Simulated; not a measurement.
**BaS: lattice vibrations and screening**

Aim: for BaS, relax to small forces and stress and compute the phonons at Γ and, if it has a gap, its response to an electric field.

Computed with an electronic-structure code (DFT PBEsol, scalar-relativistic, plane waves, PAW, unless a step's input says otherwise).

1 further run of the same task is left out (set aside as unsound or not needed).

**The experiment to reproduce.**

Barium sulfide (BaS), rock-salt phase: experimental values

The values concern crystalline BaS in the rock-salt structure (Fm-3m), the stable form at ambient pressure. All except the X-ray emission energy are compiled in reference works and serve as general benchmarks, not as fine tests.

The cubic cell edge is 6.3875 Å at 294.15 K [5]; other compiled values are 6.384 Å [3] and 6.39 Å [4]. Thermal expansion makes the room-temperature edge larger than that of a static lattice at zero kelvin, by roughly 0.01–0.02 Å, and zero-point motion adds a smaller expansion. The compiled density is 4.25 g/cm³ [14], slightly below the value of about 4.3 g/cm³ that the cell edge implies.

The standard enthalpy of formation from the elements is −460.2 kJ/mol at 298 K [7], also compiled as −460 kJ/mol [8] and −460.0 kJ/mol [9]. The standard entropy is 78.2 ± 1.3 J/(K mol) at 298 K [1], with the same central value in a second work [2]. The molar heat capacity Cp is 49.4 J/(K mol) at 298.15 K [12].

At 2 K, the indirect gap from the valence band at Γ to the conduction band at X is 3.806 eV, and the direct gaps are 3.941 eV at X and 5.229 eV at Γ [3]. These are optical energies, probably of excitonic structures, so the corresponding quasiparticle gaps should be somewhat larger. A band gap of 3.78 eV is also compiled [11]. The excitonic absorption edge, read at the point of maximum slope, lies at approximately 4 eV [10]. Exciton binding places such an edge below the corresponding quasiparticle gap, and zero-point motion is expected to lower it further relative to a static-lattice calculation.

For the infrared-active mode, one work gives TO and LO wavenumbers of 158 and 230 cm⁻¹ [6], another 150 and 246 cm⁻¹ from infrared reflection [3]. The LO–TO splitting is thus 72 or 96 cm⁻¹. The static dielectric constant from infrared reflection is 11.3 [3].

In soft X-ray emission at the S L2,3 edge, a feature at about 147.1 ± 0.1 eV is assigned to emission involving bands derived from Ba 5p, after alignment of the measured and calculated energy scales [15]. The sample was commercial 99.7% powder, pressed on carbon tape and handled without air exposure. This is an absolute emission energy, not a depth below the valence band maximum.

Three values call for caution. A doublet splitting of 0.17 eV at the absorption edge is ascribed to the Γ exciton [10], but the edge lies near the direct gap at X, far below that at Γ, so the label is doubtful. An old cohesive energy of 226 kcal/mol, relative to neutral atoms [16], exceeds the roughly 220 kcal/mol implied by the formation enthalpy and usual atomization data. The dielectric constant of 19.27 at 1 MHz [13] is an old value, well above the later 11.3, and is unsuitable as a benchmark.

Sources

[1] a printed reference work, on thermochemical data of barium and beryllium compounds
[2] a printed reference work, on standard thermodynamic properties of inorganic substances
[3] a printed reference work, on optical properties of alkaline earth chalcogenide phosphors
[4] a printed reference work, on common cubic crystal structures and lattice constants
[5] a printed reference work, on lattice parameters of rock-salt type crystals
[6] a printed reference work, on refractive indices and optical phonon modes of crystals
[7] a printed reference work, on standard thermochemical data of inorganic substances
[8] a printed reference work, on thermodynamic functions of common elements and compounds
[9] a printed reference work, on standard thermodynamic data of inorganic compounds
[10] a printed reference work, on vacuum ultraviolet spectra of alkaline-earth sulphides
[11] a printed reference work, on electroluminescence in alkaline earth sulphide phosphors
[12] a printed reference work, on standard thermochemical properties of inorganic substances
[13] a printed reference work, on properties of refractory silicides, sulfides and tellurides
[14] a printed reference work, on physical properties of inorganic compounds
[15] "Satellite-Dominated Sulfur L2,3 X-ray Emission of Alkaline Earth Metal Sulfides" (2023, doi:10.1021/acsomega.2c07228)
[16] a printed reference work, on cohesive energies of ionic crystals

Compared below:

A printed reference work, monograph reports, for a bulk crystal of BaS: infrared line 150 cm⁻¹.

From “High temperature equilibrium of 3D and 2D chalcogenide perovskites”, 2022, arxiv:2212.01429, for a bulk crystal of BaS: lattice constant a 6.387 Å.

The runs below are set against these values where they give the same quantity.

**1. The system as given**

It takes space group Fm-3m (No. 225, cubic). The conventional cell has a = 6.333 Å, b = 6.333 Å, c = 6.333 Å, α = 90.00°, β = 90.00°, γ = 90.00°. Ba (site symmetry m-3m) has 6 S at 3.17 Å as nearest neighbours. Around S (site symmetry m-3m) lie 6 Ba at 3.17 Å.

Coordinates:

```cif
data_structure
_symmetry_space_group_name_H-M 'P 1'
_symmetry_Int_Tables_number 1
_cell_length_a 4.4778
_cell_length_b 4.4778
_cell_length_c 4.4778
_cell_angle_alpha 60.000
_cell_angle_beta 60.000
_cell_angle_gamma 60.000
_cell_volume 63.49
loop_
_atom_site_label
_atom_site_type_symbol
_atom_site_fract_x
_atom_site_fract_y
_atom_site_fract_z
_atom_site_occupancy
Ba1 Ba 0.00000 0.00000 0.00000 1
S1 S 0.50000 0.50000 0.50000 1
```

It is the result of an earlier relaxation at this level (volume 31.74 Å³/atom; gap on the mesh: 2.04 eV).

**2. Relaxing to 0.001 eV/Å**

Response runs need a geometry at rest under their own mesh and occupations; hence this stricter relaxation.

Contents of input.yaml:

```yaml
crystal:
  lattice:
    - [0.0, 3.1663007737, 3.1663007737]
    - [3.1663007737, 0.0, 3.1663007737]
    - [3.1663007737, 3.1663007737, 0.0]
  atoms:
    - { symbol: Ba, position: [0.0, 0.0, 0.0] }
    - { symbol: S, position: [0.5, 0.5, 0.5] }
basis:
  ecutwfc: 420
kpoints:
  mp_grid: { grid: [8, 8, 8] }
hamiltonian:
  xc: pbesol
scf:
  occupations: { method: fixed }
output:
  forces: true
  stress: true
  eigenvalues: true
relax:
  adjacent_minimum: "off"
  f_tol: 0.001
  max_steps: 60
  cell: { stress_tol: 0.01 }
```

Run with:

```sh
$ dft run input.yaml --threads 1 --pin off --max-ram 2560MiB --backend cpu --events-out ev --progress --plain --runs-dir out
```

Standard output:

```text
Warning: RAYON_NUM_THREADS=1 ignored (pool sized by the plan → 1); use --threads N
Engine: dft, aarch64-unknown-linux-gnu
Pseudopotentials: kind: paw
Pseudopotential: Ba, paw, valence charge 10, recommended cutoff 420 eV (normal), Ba.paw
Pseudopotential: S, paw, valence charge 6, recommended cutoff 420 eV (normal), S.paw
Functional definition: PBEsol
  exchange = pbesol_x
  correlation = pbesol_c
Crystal: 2 atoms, lattice volume = 63.487 Å³
Basis set: ecut = 420 eV, 1243 PW (Γ), exchange–correlation on 60×60×60 points (8 copies of the dense FFT grid, shifted against one another)
Bands: 12, of which v1, the nominal top of the filled ones, is band 8 counted from 1 (7 counted from 0)
Symmetry: 48 space group operations
Space group: Fm-3m (ITA 225), of the structure as read, at distance tolerance 4.0e-5 Å
k-points: 29 of 512
Non-local potential: Ba, projectors of the file, l = 0: 3, l = 1: 2, l = 2: 2, l = 3: 2
Non-local potential: S, projectors of the file, l = 0: 2, l = 1: 2, l = 2: 2
PAW form: soft (Blöchl's): semilocal exchange-correlation on the pseudo side does not see the compensation charge
PAW frozen core: Ba, regenerated for the run's functional, and the local potential with it (the file was generated under x = pbe(κ = 0.804, μ = 0.2195149727645171), c = pbe(β = 0.06672455060314922))
PAW frozen core: S, regenerated for the run's functional, and the local potential with it (the file was generated under x = pbe(κ = 0.804, μ = 0.2195149727645171), c = pbe(β = 0.06672455060314922))
PAW one-centre angular grid: Ba, 194 points (default); XC on 64 Gauss nodes
PAW one-centre angular grid: S, 110 points (default); XC on 64 Gauss nodes
Initial density: superposition of atomic densities (neutral atoms: chi_scale 0, normalization atom), corrected by the library's trained network
Initial wavefunctions: pseudopotential atomic-orbital guess
Functional: x = pbesol(κ = 0.804, μ = 0.12345679012345678), c = pbesol(β = 0.046)
SCF iter   1: F=—  HF=-6751.806804 eV  |F-HF|=—  |Δ(HF+E_count)|=         —  Δρ=4.55e-3  dr2=2.87e-2  ethr=1.77e-3  ⟨swp⟩=5.7  Hψ=2083  notcnv=0  defer=46
preconditioner: auto → none  [insulator: Δε(μ)=1.908 eV  Ē_g=11.862 eV  n_scr=14 (ndim 8)  ℏωp=17.4 eV  f_vac=0.000  ε∞_Penn≈3.2]
SCF iter   2: F=—  HF=-6751.798985 eV  |F-HF|=—  |Δ(HF+E_count)|=   7.82e-3  Δρ=1.82e-3  dr2=2.96e-3  ethr=1.80e-4  ⟨swp⟩=2.9  Hψ=793  notcnv=0  defer=53
SCF iter   3: F=—  HF=-6751.798091 eV  |F-HF|=—  |Δ(HF+E_count)|=   8.94e-4  Δρ=5.72e-4  dr2=1.76e-4  ethr=1.85e-5  ⟨swp⟩=2.9  Hψ=556  notcnv=0  defer=55
SCF iter   4: F=—  HF=-6751.798106 eV  |F-HF|=—  |Δ(HF+E_count)|=   1.50e-5  Δρ=6.98e-5  dr2=2.12e-6  ethr=1.10e-6  ⟨swp⟩=2.0  Hψ=552  notcnv=0  defer=50
SCF iter   5: F=—  HF=-6751.798091 eV  |F-HF|=—  |Δ(HF+E_count)|=   1.41e-5  Δρ=2.20e-5  dr2=5.43e-7  ethr=1.32e-8  ⟨swp⟩=2.1  Hψ=555  notcnv=0  defer=8
SCF iter   6: F=-6751.798091 eV  HF=-6751.798091 eV  |F-HF|=1.46e-8  |Δ(HF+E_count)|=   1.77e-7  Δρ=4.37e-6  dr2=2.29e-8  ethr=6.25e-10  ⟨swp⟩=6.1  Hψ=2479  notcnv=0
SCF 1 converged in 6 iterations: F = -6751.798091 eV  dr2 = 2.29e-8
relax step   1: F+E_penalty+E_count = -6751.79809127 eV  Δ(F+E_penalty+E_count) = +0.000e0 eV  max|allowed force component| = 1.775e-29 eV/Å  Δτ_max = 0.0000 Å  P = -0.017 GPa  Ω = 63.487 Å³  (6 SCF iters, dr2 threshold 1.00e-7 eV, accepted)
Crystal: 2 atoms, lattice volume = 63.455 Å³
Initial density: handed on by an earlier stage of this run
Initial wavefunctions: those handed on with the density
iter 1 solved again at ethr=8.33e-10 eV; its pass at ethr=3.10e-3 eV (dr2=1.33e-7 eV) is discarded
SCF iter   1: F=—  HF=-6751.798106 eV  |F-HF|=—  |Δ(HF+E_count)|=         —  Δρ=1.08e-5  dr2=1.28e-7  ethr=8.33e-10  ⟨swp⟩=2.0  Hψ=2088  notcnv=0
preconditioner: auto → none  [insulator: Δε(μ)=2.037 eV  Ē_g=11.905 eV  n_scr=14 (ndim 8)  ℏωp=17.4 eV  f_vac=0.000  ε∞_Penn≈3.1]
SCF iter   2: F=—  HF=-6751.798093 eV  |F-HF|=—  |Δ(HF+E_count)|=   1.31e-5  Δρ=6.49e-6  dr2=3.33e-8  ethr=8.03e-10  ⟨swp⟩=2.0  Hψ=455  notcnv=0
SCF iter   3: F=—  HF=-6751.798093 eV  |F-HF|=—  |Δ(HF+E_count)|=   1.25e-9  Δρ=2.90e-6  dr2=5.28e-9  ethr=2.08e-10  ⟨swp⟩=2.0  Hψ=435  notcnv=0
SCF iter   4: F=-6751.798093 eV  HF=-6751.798093 eV  |F-HF|=1.95e-10  |Δ(HF+E_count)|=   3.99e-9  Δρ=5.96e-7  dr2=2.72e-10  ethr=4.75e-12  ⟨swp⟩=5.6  Hψ=2159  notcnv=0
SCF 2 converged in 4 iterations: F = -6751.798093 eV  dr2 = 2.72e-10
relax step   2: F+E_penalty+E_count = -6751.79809281 eV  Δ(F+E_penalty+E_count) = -1.535e-6 eV  max|allowed force component| = 8.710e-31 eV/Å  Δτ_max = 0.0000 Å  P = +0.006 GPa  Ω = 63.455 Å³  energy of the carried Pulay correction = +4.007e-7 eV  (4 SCF iters, dr2 threshold 7.60e-10 eV, accepted)
Initial wavefunctions: pseudopotential atomic-orbital guess (no wavefunctions were taken with the density)
iter 1 solved again at ethr=1.36e-6 eV; its pass at ethr=3.10e-3 eV (dr2=2.18e-4 eV) is discarded
SCF iter   1: F=—  HF=-6751.798106 eV  |F-HF|=—  |Δ(HF+E_count)|=         —  Δρ=1.61e-6  dr2=1.85e-9  ethr=1.36e-6  ⟨swp⟩=2.3  Hψ=2884  notcnv=0  defer=54
eigensolver tolerance schedule: the retry pair's looser diagonalisation over-reported the residual by 117853.90 of it (diagonalisation noise at an unbounded share of the residual, at the tolerance the schedule requests for it); recorded, not acted on — ethr = c·dr2/N_el stays at c = 1.0e-1
SCF iter   2: F=—  HF=-6751.798093 eV  |F-HF|=—  |Δ(HF+E_count)|=   1.37e-5  Δρ=1.10e-6  dr2=1.66e-9  ethr=1.15e-11  ⟨swp⟩=3.7  Hψ=872  notcnv=0  defer=32
SCF iter   3: F=—  HF=-6751.798093 eV  |F-HF|=—  |Δ(HF+E_count)|=  5.48e-10  Δρ=5.77e-7  dr2=4.00e-10  ethr=1.04e-11  ⟨swp⟩=2.3  Hψ=552  notcnv=0  defer=32
SCF iter   4: F=—  HF=-6751.798093 eV  |F-HF|=—  |Δ(HF+E_count)|=  1.18e-10  Δρ=2.01e-7  dr2=5.14e-11  ethr=2.50e-12  ⟨swp⟩=2.8  Hψ=619  notcnv=0  defer=32
SCF iter   5: F=—  HF=-6751.798093 eV  |F-HF|=—  |Δ(HF+E_count)|=  2.73e-12  Δρ=1.39e-7  dr2=2.08e-11  ethr=3.21e-13 (applied; sched 1.00e-12)  ⟨swp⟩=2.0  Hψ=580  notcnv=0  defer=32
SCF iter   6: F=—  HF=-6751.798093 eV  |F-HF|=—  |Δ(HF+E_count)|=  1.00e-11  Δρ=7.42e-8  dr2=5.69e-12  ethr=1.30e-13 (applied; sched 1.00e-12)  ⟨swp⟩=2.0  Hψ=570  notcnv=0  defer=32
SCF iter   7: F=—  HF=-6751.798093 eV  |F-HF|=—  |Δ(HF+E_count)|=  4.55e-12  Δρ=3.46e-8  dr2=1.17e-12  ethr=3.56e-14 (applied; sched 1.00e-12)  ⟨swp⟩=2.0  Hψ=579  notcnv=0  defer=32
SCF iter   8: F=-6751.798093 eV  HF=-6751.798093 eV  |F-HF|=9.09e-13  |Δ(HF+E_count)|=  3.64e-12  Δρ=1.62e-8  dr2=2.51e-13  ethr=1.00e-12  ⟨swp⟩=8.3  Hψ=2495  notcnv=0
SCF 3 converged in 8 iterations: F = -6751.798093 eV  dr2 = 2.51e-13
relax step   3: F+E_penalty+E_count = -6751.79809281 eV  Δ(F+E_penalty+E_count) = -6.730e-11 eV  max|allowed force component| = 3.106e-30 eV/Å  Δτ_max = 0.0000 Å  P = +0.006 GPa  Ω = 63.455 Å³  stress off target by 6.30e-3 GPa  SCF on the basis re-selected at this cell (its energy is not comparable with the rows above)  (8 SCF iters)
basis re-selected at this cell: Δ(F+E_penalty+E_count) = -6.730e-11 eV, ΔP = -0.000 GPa vs the last step (what re-selecting the basis moved, of the pressure what is left beyond the Pulay correction that the steps carried, after the strain that the cell walked since its last selection, with what the two solves' SCF thresholds leave and, on support functions, any second-order correction that the steps lacked; it is no measure of the basis error at this ecutwfc). This SCF's stress stands 6.30e-3 GPa from its target on what of the cell is left free (relax.cell.stress_tol is 1.00e-2 GPa) and its largest allowed force component is 3.11e-30 eV/Å (relax.f_tol is 1.00e-3 eV/Å): within both
SCF converged after 8 iterations
Free energy (F): -6751.798093 eV
Harris-Foulkes:  -6751.798093 eV  (|F-HF|=9.09e-13)
Internal energy: -6751.798093 eV  (E = F + TS)
E sigma→0 (E₀):  -6751.798093 eV
Fermi energy:    5.927897 eV
--- Per-component energies (eV) ---
  E_band       = -48.029168
  E_kinetic    = 276.547107
  E_local      = -392.573550  (includes V_loc(G=0)·N_el)
  E_nonlocal   = 86.763491
  E_hartree    = 123.871908
  E_xc         = -264.214600
  E_vxc        = -224.558615  (∫ρ·V_xc dr)
  E_paw        = -5724.651340  (= ΣΔE_a)
  E_vpaw       = -41.951422  (= ΣTr[D̂ρ^β])
  E_aug_tail   = -0.000000  (compensation charges beyond the density's cutoff)
  E_ewald      = -857.754490
  E_core_change = 0.213382  (= ΣΔE_core)
  E_smearing   = -0.000000  (= −TS)
  E_closure    = 0.000000  (closes the sum)
  Σ components = -6751.798093   (vs F -6751.798093, Δ=0.00e0)
--- Forces (eV/Å), atoms counted from 1 ---
  atom   1  Ba     0.00000000     0.00000000     0.00000000
  atom   2  S      0.00000000    -0.00000000     0.00000000
  max |Σ_I F_I| component: 5.55e-30 eV/Å
--- Stress (GPa, compression-positive) ---
        0.006301      -0.000000      -0.000000
       -0.000000       0.006301      -0.000000
       -0.000000      -0.000000       0.006301
  P = ⅓ Tr σ = 0.0063 GPa (0.063 kbar)
--- Band table (eV; the first three rows and the last of 29) ---
  k-point 0: bands = ["-19.8925", "-4.9344", "-4.9344", "-4.9344", "-4.3899", "5.9279", "5.9279", "5.9279", "9.5603", "9.8149", "9.8149", "9.8149"]
  k-point 1: bands = ["-19.8849", "-5.3240", "-4.9407", "-4.9407", "-3.9882", "5.5124", "5.7207", "5.7207", "9.7785", "10.0441", "10.0441", "10.1785"]
  k-point 2: bands = ["-19.8664", "-5.8039", "-4.9558", "-4.9558", "-3.4770", "4.7624", "5.3084", "5.3084", "9.9601", "10.6898", "10.6898", "11.4057"]
  k-point 28: bands = ["-19.8241", "-5.5850", "-5.3248", "-5.3248", "-3.6444", "4.8078", "5.5071", "5.5071", "10.1480", "10.1480", "12.3802", "12.8939"]
--- Relaxed structure (2 steps of the walk, 2 accepted, 1 SCFs on fresh bases) ---
  F+E_penalty+E_count = -6751.79809281 eV   max|allowed force component| = 3.106e-30 eV/Å   (the final SCF, on the basis selected at the relaxed cell)
  cell:  # Å, volume = 63.4548 Å³
    - [-1.2738430082238975e-34, 3.1657615951978584, 3.1657615951978584]
    - [3.1657615951978584, -2.5476860164477963e-35, 3.1657615951978584]
    - [3.1657615951978584, 3.1657615951978584, 1.0190744065791179e-34]
  atoms:
    - { symbol: Ba, position: [2.059209089268509e-36, -1.584006991745007e-36, -9.504041950470044e-37] }
    - { symbol: S, position: [0.5, 0.5, 0.5] }
```

Wall time 6.2 s (1 thread of an Arm CPU, shared host); peak memory 0.29 GiB.

Step by step:

```csv
step,E - E(step 1) (eV/cell),largest force component (eV/Å),pressure (GPa),volume (Å³)
1,0.0000,0.0000,-0.02,63.49
2,0.0000,0.0000,0.01,63.45
3,0.0000,0.0000,0.01,63.45
```

Step 1 is the start. Step 3 repeats the geometry before it on a plane-wave basis chosen anew for that cell, so its energy need not be comparable with the rows above.

Lengths and angles in the start's conventional setting:

|  | before | after | change |
| --- | --- | --- | --- |
| a (Å) | 6.333 | 6.332 | 0.0 % |
| b (Å) | 6.333 | 6.332 | 0.0 % |
| c (Å) | 6.333 | 6.332 | 0.0 % |
| volume (Å³/atom) | 31.74 | 31.73 | -0.1 % |
| shortest distance (Å) | 3.166 | 3.166 | 0.0 % |
| space group (0.01 Å) | Fm-3m | Fm-3m | same |

The run keeps the 48 symmetry operations of the start, so it could not have lowered the symmetry.

[end of part 1 of 2]
